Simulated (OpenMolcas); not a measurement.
# CH2N2 (cyanamide) at 6 levels

Aim: a comparison of 6 runs (HF/def2-TZVP, B3LYP/6-31G*, B3LYP/def2-TZVP, M06-2X/def2-TZVP, PBE/def2-TZVP, PBE0/def2-TZVP) of CH2N2 (cyanamide). 

Program for the calculation: OpenMolcas 26.06.

**Experimental background.**

The gas-phase rotational constants are averages over the 0⁺ and 0⁻ substates of the NH₂ inversion, in Watson's S reduction, with uncertainties of one standard deviation. For the main isotopolog, a refit of earlier rotational and far-infrared lines gives A = 308298.054 ± 0.066, B = 10121.20526 ± 0.00019 and C = 9866.29177 ± 0.00019 MHz, quoted in [1]. Millimetre and submillimetre spectra at room temperature, on samples of natural isotopic composition, give B = 9845.1117 and C = 9604.1886 MHz for H₂¹⁵NCN, and B = 9794.5453 and C = 9555.5977 MHz for H₂NC¹⁵N, all to better than 0.001 MHz [1]. For H₂N¹³CN, where the fit includes earlier lines, B = 10117.0787 ± 0.0009 and C = 9862.3493 ± 0.0011 MHz [1]. Substitution at carbon thus lowers B by only about 4 MHz, against 276 MHz at the amino nitrogen and 327 MHz at the nitrile nitrogen, as expected for a carbon atom close to the centre of mass. A is much less tightly fixed in the ¹⁵N species, at 307820 ± 24 MHz for H₂¹⁵NCN and 308329 ± 24 MHz for H₂NC¹⁵N [1]; the latter agrees with the main isotopolog within about 1.3 standard deviations.

The 0⁺ to 0⁻ tunneling splitting of the main isotopolog is 1486004.28 ± 0.18 MHz, or roughly 50 cm⁻¹, from the same refit [1]. Fits of the rotational spectra give 1460174 ± 120 MHz for H₂¹⁵NCN, 1486116 ± 120 MHz for H₂NC¹⁵N and 1486522 ± 66 MHz for H₂N¹³CN [1]. Among these three heavy-atom substitutions, only that at the amino nitrogen, which takes part directly in the inversion, changes the splitting by more than one per cent. A compiled inversion barrier of 2.03 kcal/mol, from microwave spectroscopy [5], is an old, model-dependent value; later work puts the barrier lower, near 1.4 kcal/mol.

The dipole component along a is 4.25 ± 0.02 D in the 0⁺ state, and that in 0⁻ is equal to it within the uncertainty; a c-type transition moment of 0.91 ± 0.02 D connects the two states (earlier measurements quoted in [1]). A compiled total dipole moment is 4.27 D, with a lower accuracy grade [4].

Compiled values put the first ionisation energy at 10.4 eV [2] and the proton affinity at 805.6 kJ/mol [3]. The zero-point energy of the added bond makes the proton affinity smaller than the bare electronic energy difference, by roughly 30 kJ/mol.

Sources

[1] "Laboratory spectroscopic study of the $^{15}$N isotopomers of cyanamide, H$_2$NCN, and a search for them toward IRAS 16293$-$2422 B" (2019, arXiv:1901.00421)
[2] a printed reference work, on gas-phase proton affinities and ionisation energies
[3] a printed reference work, on gas-phase proton affinities of small molecules
[4] a printed reference work, on gas-phase electric dipole moments of small molecules
[5] a printed reference work, on pyramidal nitrogen inversion barriers and tunneling splittings

The runs below aren't set against these values.

## Step 1: The system as given

The species is CH2N2 (5 atoms), meant as a singlet with charge 0. As SMILES, `N#CN`. One bond was lengthened or shortened from a relaxed shape.

Bond lengths: N1–C2 1.154 Å, C2–N3 1.736 Å, N3–H4 1.009 Å, N3–H5 1.009 Å. Angles: N1–C2–N3 177.4°, C2–N3–H4 115.2°, C2–N3–H5 115.2°, H4–N3–H5 113.6°.

## Step 2: The energy at HF/def2-TZVP (run 1)

mol.inp reads:

```
>>> EXPORT MOLCAS_PRINT=2

&GATEWAY
  BasLib=$CurrDir
  Coord
  5
  angstrom
  N        0.515226      -1.521827       1.650041
  C        0.284156      -0.775087       0.800881
  N       -0.007960       0.313840      -0.518670
  H       -0.900000       0.205110      -0.976640
  H        0.243420       1.275350      -0.346570
  Basis=def2-TZVP
  Group=NoSym

&SEWARD

&SCF
  Thresholds=1e-10 1e-07 1e-07 1e-05
  PrOrbitals=1 1
```

The basis set def2-TZVP is read from a file made from the Basis Set Exchange's data (not shown).

Command:

```
$ export MOLCAS_MEM=1860
$ pymolcas mol.inp > mol.log
```

Output:

```text
--- Start Module: gateway ---
[...]
--- Stop Module: gateway /rc=_RC_ALL_IS_WELL_ ---
--- Start Module: seward ---
[...]
      Basis functions          105
--- Stop Module: seward /rc=_RC_ALL_IS_WELL_ ---
[...]
--- Start Module: scf ---
[...]
       Convergence after  16 Iterations
[...]
::    Total SCF energy                               -147.8930579893
[...]
      Total spin, S                                     0.0000000000
[...]
      Total electronic charge=   22.000000
      Total            charge=   -0.000000
[...]
      Dipole Moment (debye):
      Origin of the operator (angstrom)=    0.2344   -0.5884    0.5740
                   X= -1.6613E+00               Y=  3.3004E+00               Z= -2.5914E+00           Total=  4.5131E+00
      Quadrupole Moment (debye*angstrom):
[...]
--- Stop Module: scf /rc=_RC_ALL_IS_WELL_ ---
[...]
```

Run time: 12 s. Hardware: 1 thread of Arm Neoverse V1, shared host; peak memory 0.6 GiB.

## Step 3: The energy at B3LYP/6-31G(d) (spherical functions) (run 2)

coord.xyz reads:

```xyz
5

N      0.515226    -1.521827     1.650041
C      0.284156    -0.775087     0.800881
N     -0.007960     0.313840    -0.518670
H     -0.900000     0.205110    -0.976640
H      0.243420     1.275350    -0.346570
```

job.input reads:

```
&GATEWAY
  BasLib
  $CurrDir
  Coord
  coord.xyz
  Basis
  6-31Gs
  Group
  NoSym

&SEWARD
  GridInput
  Grid=UltraFine
  End of Grid

&SCF
  KSDFT
  B3LYP
  Thresholds
  1e-10 1e-07 1e-07 1e-05
  PrOrbitals
  1
```

The basis set 6-31G* is read from a file made from the Basis Set Exchange's data (not shown).

Command:

```
$ export MOLCAS_MEM=1860
$ pymolcas job.input > job.log
```

Output:

```text
--- Start Module: gateway ---
[...]
--- Stop Module: gateway /rc=_RC_ALL_IS_WELL_ ---
--- Start Module: seward ---
[...]
      Basis functions           46
--- Stop Module: seward /rc=_RC_ALL_IS_WELL_ ---
--- Start Module: scf ---
[...]
       Convergence after  16 Iterations
[...]
::    Total KS-DFT energy                            -148.7076971078
[...]
      Total spin, S                                     0.0000000000
[...]
      Total electronic charge=   22.000000
      Total            charge=   -0.000000
[...]
      Dipole Moment (debye):
      Origin of the operator (angstrom)=    0.2344   -0.5884    0.5740
                   X= -1.6160E+00               Y=  2.9954E+00               Z= -2.1556E+00           Total=  4.0287E+00
      Quadrupole Moment (debye*angstrom):
[...]
--- Stop Module: scf /rc=_RC_ALL_IS_WELL_ ---
[...]
```

It took 9.3 s on 1 thread of Arm Neoverse V1, shared host; peak memory 0.38 GiB.

Run 3 isn't shown in full; the table further down has it.

## Step 4: The energy at M06-2X/def2-TZVP (run 4)

test.input reads:

```
* CH2N2 Kohn-Sham DFT
>>> EXPORT MOLCAS_PRINT=2
&GATEWAY
BasLib = $CurrDir
Coord
5
angstrom
N        0.515226      -1.521827       1.650041
C        0.284156      -0.775087       0.800881
N       -0.007960       0.313840      -0.518670
H       -0.900000       0.205110      -0.976640
H        0.243420       1.275350      -0.346570
Basis = def2-TZVP
Group = NoSym
&SEWARD
GridInput
Grid=UltraFine
End of Grid
&SCF
KSDFT = M062X
Thresholds = 1e-10 1e-07 1e-07 1e-05
PrOrbitals = 1 2
```

The basis set def2-TZVP is read from a file made from the Basis Set Exchange's data (not shown).

Command:

```
$ export MOLCAS_MEM=1860
$ pymolcas test.input > test.log
```

Output:

```text
--- Start Module: gateway ---
[...]
--- Stop Module: gateway /rc=_RC_ALL_IS_WELL_ ---
--- Start Module: seward ---
[...]
      Basis functions          105
--- Stop Module: seward /rc=_RC_ALL_IS_WELL_ ---
[...]
--- Start Module: scf ---
[...]
       Convergence after  15 Iterations
[...]
::    Total KS-DFT energy                            -148.7145053598
[...]
      Total spin, S                                     0.0000000000
[...]
      Total electronic charge=   22.000000
      Total            charge=   -0.000000
[...]
      Dipole Moment (debye):
      Origin of the operator (angstrom)=    0.2344   -0.5884    0.5740
                   X= -1.5465E+00               Y=  2.9985E+00               Z= -2.2869E+00           Total=  4.0758E+00
      Quadrupole Moment (debye*angstrom):
[...]
--- Stop Module: scf /rc=_RC_ALL_IS_WELL_ ---
[...]
```

Run time: 38 s. Hardware: 1 thread of Arm Neoverse V1, shared host; peak memory 0.6 GiB.

Run 5 isn't shown in full; the table further down has it.

## Step 5: The energy at PBE0/def2-TZVP (run 6)

calc.input reads:

```
* CH2N2 Kohn-Sham DFT

&GATEWAY
  BASLIB=$CurrDir
  COORD
  5
  angstrom
  N        0.515226      -1.521827       1.650041
  C        0.284156      -0.775087       0.800881
  N       -0.007960       0.313840      -0.518670
  H       -0.900000       0.205110      -0.976640
  H        0.243420       1.275350      -0.346570
  BASIS=def2-TZVP
  GROUP=NoSym

&SEWARD
  GRIDINPUT
  Grid=UltraFine
  End of Grid

&SCF
  KSDFT=PBE0
  THRESHOLDS=1e-10 1e-07 1e-07 1e-05
  PRORBITALS=1 2
```

The basis set def2-TZVP is read from a file made from the Basis Set Exchange's data (not shown).

Command:

```
$ export MOLCAS_MEM=1860
$ pymolcas calc.input > calc.log
```

Output:

```text
--- Start Module: gateway ---
[...]
--- Stop Module: gateway /rc=_RC_ALL_IS_WELL_ ---
--- Start Module: seward ---
[...]
      Basis functions          105
--- Stop Module: seward /rc=_RC_ALL_IS_WELL_ ---
[...]
--- Start Module: scf ---
[...]
       Convergence after  16 Iterations
[...]
::    Total KS-DFT energy                            -148.5978565520
[...]
      Total spin, S                                     0.0000000000
[...]
      Total electronic charge=   22.000000
      Total            charge=   -0.000000
[...]
      Dipole Moment (debye):
      Origin of the operator (angstrom)=    0.2344   -0.5884    0.5740
                   X= -1.5390E+00               Y=  3.0011E+00               Z= -2.3049E+00           Total=  4.0851E+00
      Quadrupole Moment (debye*angstrom):
[...]
--- Stop Module: scf /rc=_RC_ALL_IS_WELL_ ---
[...]
```

It took 29 s on 1 thread of Arm Neoverse V1, shared host; peak memory 0.6 GiB.

## Step 6: All runs side by side

| run | level | integration grid | energy (Eh) | dipole moment (D) | HOMO energy (eV) | LUMO energy (eV) | wall time |
| --- | --- | --- | --- | --- | --- | --- | --- |
| 1 | HF/def2-TZVP | – | -147.893058 | 4.51 | -12.29 | 2.07 | 12 s |
| 2 | B3LYP/6-31G* (spherical functions) | UltraFine | -148.707697 | 4.03 | -7.86 | -1.35 | 9.3 s |
| 3 | B3LYP/def2-TZVP | UltraFine | -148.780789 | 4.10 | -8.31 | -1.93 | 30 s |
| 4 | M06-2X/def2-TZVP | UltraFine | -148.714505 | 4.08 | -10.06 | -0.58 | 38 s |
| 5 | PBE/def2-TZVP | UltraFine | -148.605845 | 3.95 | -6.99 | -2.71 | 31 s |
| 6 | PBE0/def2-TZVP | UltraFine | -148.597857 | 4.09 | -8.55 | -1.55 | 29 s |

## Step 7: Summary of results

| quantity | value |
| --- | --- |
| run 6: total energy | -148.59786 Eh |
| run 6: dipole moment | 4.09 D |
| run 6: HOMO energy | -8.55 eV |
| run 6: LUMO energy | -1.55 eV |
| run 6: HOMO–LUMO gap | 7.01 eV |

What this shows: The dipole moment (its size) runs from 3.95 D (PBE/def2-TZVP) to 4.51 D (HF/def2-TZVP). The HOMO–LUMO gap runs from 4.28 eV (PBE/def2-TZVP) to 14.36 eV (HF/def2-TZVP). Exact exchange widens orbital gaps. Totals of different functionals can't be ranked against each other. All runs together took 2.5 min, the longest 38 s.
